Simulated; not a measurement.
# NO2 (nitrogen dioxide) at UCCSD(T)/cc-pVTZ

Aim: the energy change on altering one bond length of NO2 (nitrogen dioxide) at UCCSD(T)/cc-pVTZ, from 2 runs. 

The results are computed with an electronic-structure code.

34 further runs of the same task are left out: 34 set aside as unsound or not needed.

**What is known from experiment.**

Nitrogen dioxide is a bent molecule. In the gas phase, a compiled structure gives an N–O bond length of 1.188 ± 0.005 Å and an O–N–O angle of 134.10 ± 0.25° [4].

Its compiled enthalpy of formation from the elements, for the ideal gas at 0 K, is 8.59 ± 0.2 kcal/mol [1]. At 298 K, reference works give 34.23 ± 0.5 kJ/mol [2] and 7.93 kcal/mol [3]. The second of these is about 33 kJ/mol, so the two differ by roughly 1 kJ/mol, more than the uncertainty attached to the first. The molar heat capacity of the gas at constant volume is listed as 6.9 cal/(mol K) at room temperature [8].

The first adiabatic ionisation energy is 9.586 ± 0.002 eV [6] and the electron affinity 2.273 eV [7], both compiled values. The gas-phase proton affinity is tabulated as 591.0 kJ/mol [5]. For the oxygen 1s level, a compilation of gas-phase photoelectron data gives a binding energy of 541.3 eV [11].

The permanent electric dipole moment is listed as 0.316 × 10⁻¹⁸ esu cm, and the mean polarisability volume as 30.2 × 10⁻²⁵ cm³ [9].

In the near infrared, the ν₁+3ν₃ combination band of the main isotopologue, ¹⁶O¹⁴N¹⁶O, is centred at 5984.7 cm⁻¹, a value quoted from earlier work [10]. The same band of ¹⁸O¹⁴N¹⁸O was first observed at 5854 cm⁻¹, with a Fourier-transform spectrometer coupled to an optical cavity that lengthens the absorption path [10]. That measurement was made at room temperature on a gas mixture at a total pressure of 8.2 mbar, prepared by oxygen exchange between NO₂ and H₂¹⁸O [10]. Replacing both oxygen atoms thus lowers the band centre by about 131 cm⁻¹. Because of anharmonicity, both centres lie below the corresponding sums of harmonic wavenumbers.

Sources

[1] a printed reference work, on enthalpies of formation of small gas molecules
[2] a printed reference work, on thermodynamic properties of minerals and nitrogen compounds
[3] a printed reference work, on thermochemical properties of nickel, niobium and nitrogen compounds
[4] a printed reference work, on bond lengths and angles of inorganic molecules
[5] a printed reference work, on gas-phase proton affinities and ionisation energies
[6] a printed reference work, on ionisation energies of gas-phase atoms and small molecules
[7] a printed reference work, on electron affinities and ionization of atoms and molecules
[8] a printed reference work, on kinetic theory and specific heats of gases
[9] a printed reference work, on physical properties of adsorbate gases and vapors
[10] "Experimental observation of the ν1+3ν3 combination bands of 16O14N18O and 18O14N18O in the near infrared spectral region" (2024, doi:10.1016/j.heliyon.2024.e24853)
[11] a printed reference work, on core-level binding energies from photoelectron spectroscopy

The runs below aren't set against these values.

**1. The molecule**

NO2 has 3 atoms, charge 0, and is taken as a doublet. SMILES: `[O]N=O`. The coordinates come from a PBE0-D4/def2-TZVP relaxation.

Bond lengths: O1–N2 1.183 Å, N2–O3 1.183 Å. Angles: O1–N2–O3 134.8°.

**2. A single-point energy at UCCSD(T)/cc-pVTZ**

Input file in.yaml:

```yaml
crystal:
  periodic: [false, false, false]
  atoms:
    - {symbol: O, position_ang: [0.209760, -1.082190, 0.000620]}
    - {symbol: "N", position_ang: [-0.265470, -0.009110, -0.145890]}
    - {symbol: O, position_ang: [0.055690, 1.091300, 0.145270]}
basis:
  gaussian:
    orbitals: cc-pVTZ
accuracy: high
scf:
  omitted_lower_state_checks: [cluster_reference, increment]
magnetization:
  spin_polarized: true
  initial_magnetization: 1
correlation:
  method: ccsd_t
  frozen_orbitals: {"N": 1, O: 1}
```

Started as:

```sh
dft run in.yaml --threads 1 --pin off --max-ram 3480MiB --events-out events.jsonl --progress --plain --runs-dir runs
```

The program printed:

```text
Warning: RAYON_NUM_THREADS=1 ignored (pool sized by the plan → 1); use --threads N
Functional definition: HF
  name "HF"
  exchange = exact_x
  correlation = 0
these checks for a lower state are left out or cut short: cluster_reference, increment
1456 factors; integrals over basis functions are off by at most 2.5e-9 eV
mean field evaluation 1: about -5551.5968 eV, gradient 2.7e1 eV
mean field evaluation 2: about -5551.6049 eV, gradient 2.7e1 eV
mean field evaluation 4: about -5554.1391 eV, gradient 2.6e0 eV
mean field evaluation 8: about -5554.1898 eV, gradient 1.7e-1 eV
mean field evaluation 16: about -5553.9351 eV, gradient 2.2e0 eV
mean field -5554.19073359 eV, -204.1127446938 hartree, gradient 3.3e-8 eV, S^2 0.769157; 2 other end points of the search recorded, 0 dependent functions left out
3 core orbitals not correlated: weight in the atoms' cores, before any rotation towards them, 1.000 or more for the frozen orbitals, at most 0.000 for the correlated occupied ones
reference -5554.19073359 eV, -204.1127446938 hartree; 9, 8 occupied and 78, 79 virtual orbitals, 1456 factors
second order -18.11722961 eV of doubles, -0.00000000 eV of singles
cycle   1  -16.88635475 eV  change     1.2e0 eV  update   1.4e-1
cycle   2  -17.60031669 eV  change   -7.1e-1 eV  update   5.5e-2
cycle   3  -17.74948323 eV  change   -1.5e-1 eV  update   2.2e-2
cycle   4  -17.73365031 eV  change    1.6e-2 eV  update   6.4e-3
cycle   5  -17.73266120 eV  change    9.9e-4 eV  update   2.6e-3
cycle   6  -17.73242791 eV  change    2.3e-4 eV  update   7.9e-4
cycle   7  -17.73250948 eV  change   -8.2e-5 eV  update   3.6e-4
cycle   8  -17.73277227 eV  change   -2.6e-4 eV  update   1.2e-4
cycle   9  -17.73273675 eV  change    3.6e-5 eV  update   4.6e-5
cycle  10  -17.73270971 eV  change    2.7e-5 eV  update   1.3e-5
cycle  11  -17.73272336 eV  change   -1.4e-5 eV  update   4.9e-6
cycle  12  -17.73272334 eV  change    1.7e-8 eV  update   2.3e-6
cycle  13  -17.73272456 eV  change   -1.2e-6 eV  update   7.6e-7
cycle  14  -17.73272331 eV  change    1.2e-6 eV  update   3.2e-7
cycle  15  -17.73272326 eV  change    4.6e-8 eV  update   1.0e-7
cycle  16  -17.73272312 eV  change    1.5e-7 eV  update   3.9e-8
cycle  17  -17.73272315 eV  change   -3.9e-8 eV  update   9.9e-8
cycle  18  -17.73272318 eV  change   -2.7e-8 eV  update   2.7e-8
cycle  19  -17.73272318 eV  change  -7.8e-10 eV  update   8.1e-9
cycle  20  -17.73272318 eV  change   -1.8e-9 eV  update   2.7e-9
cycle  21  -17.73272318 eV  change   1.5e-10 eV  update  7.8e-10
perturbative correction -0.95307994 eV, -0.0350250416 hartree
Total energy: -5572.87653671 eV, -204.7994352928 hartree
Checks for a lower state left out: cluster_reference, increment
```

Wall time 16 s (1 thread of Arm Neoverse V2, shared host); peak memory 0.77 GiB.

**3. The distorted shape, same level**

Input file molecule.yaml:

```yaml
crystal:
  periodic: [false, false, false]
  atoms:
    - symbol: O
      position_ang: [0.113421, -1.412283, -0.086720]
    - symbol: N
      position_ang: [-0.361809, -0.339203, -0.233230]
    - symbol: O
      position_ang: [0.055690, 1.091300, 0.145270]
basis:
  gaussian:
    orbitals: cc-pVTZ
magnetization:
  spin_polarized: true
  initial_magnetization: 1
correlation:
  method: ccsd_t
  frozen_orbitals: {"N": 1, O: 1}
accuracy: high
scf:
  omitted_lower_state_checks: [cluster_reference, increment]
```

Started as:

```sh
dft run molecule.yaml --threads 1 --pin off --max-ram 3480MiB --events-out events.jsonl --progress --plain --runs-dir runs
```

The program printed:

```text
Warning: RAYON_NUM_THREADS=1 ignored (pool sized by the plan → 1); use --threads N
[... 23 lines left out ...]
3 core orbitals not correlated: weight in the atoms' cores, before any rotation towards them, 1.000 or more for the frozen orbitals, at most 0.000 for the correlated occupied ones
[... 51 lines left out ...]
Total energy: -5571.21341764 eV, -204.7383167940 hartree
Checks for a lower state left out: cluster_reference, increment
```

Wall time 74 s (1 thread of Arm Neoverse V2, shared host); peak memory 1 GiB.

**4. What came out**

At UCCSD(T)/cc-pVTZ, 3 core orbitals frozen:

| quantity | value |
| --- | --- |
| first shape: total energy | -204.79944 Eh |
| first shape: correlation energy (3 core orbitals frozen) | -686.7 mEh |
| first shape: (T) correction | -35.03 mEh |
| first shape: ⟨S²⟩ of the reference determinant | 0.769 |
| first shape: T1 diagnostic | 0.023 |
| distorted shape: total energy | -204.73832 Eh |
| distorted shape: correlation energy (3 core orbitals frozen) | -689.3 mEh |
| distorted shape: (T) correction | -40.45 mEh |
| distorted shape: ⟨S²⟩ of the reference determinant | 1.133 |
| distorted shape: T1 diagnostic | 0.089 |
| energy change with the N2–O3 bond stretched from 1.183 to 1.538 Å | 1.663 eV |

With the N2–O3 bond stretched from 1.183 to 1.538 Å the energy rises by 1.66 eV (160 kJ/mol). The first shape isn't relaxed at this level, so the change isn't measured from a minimum. The triples (first shape) make up 5.1 % of the correlation energy. ⟨S²⟩ (distorted shape) is 1.13 where a pure doublet has 0.75: the reference is spin-contaminated. The T1 diagnostic (distorted shape) of 0.089 is above the customary mark for such species, so a single reference may not serve. The triples (distorted shape) make up 5.9 % of the correlation energy.
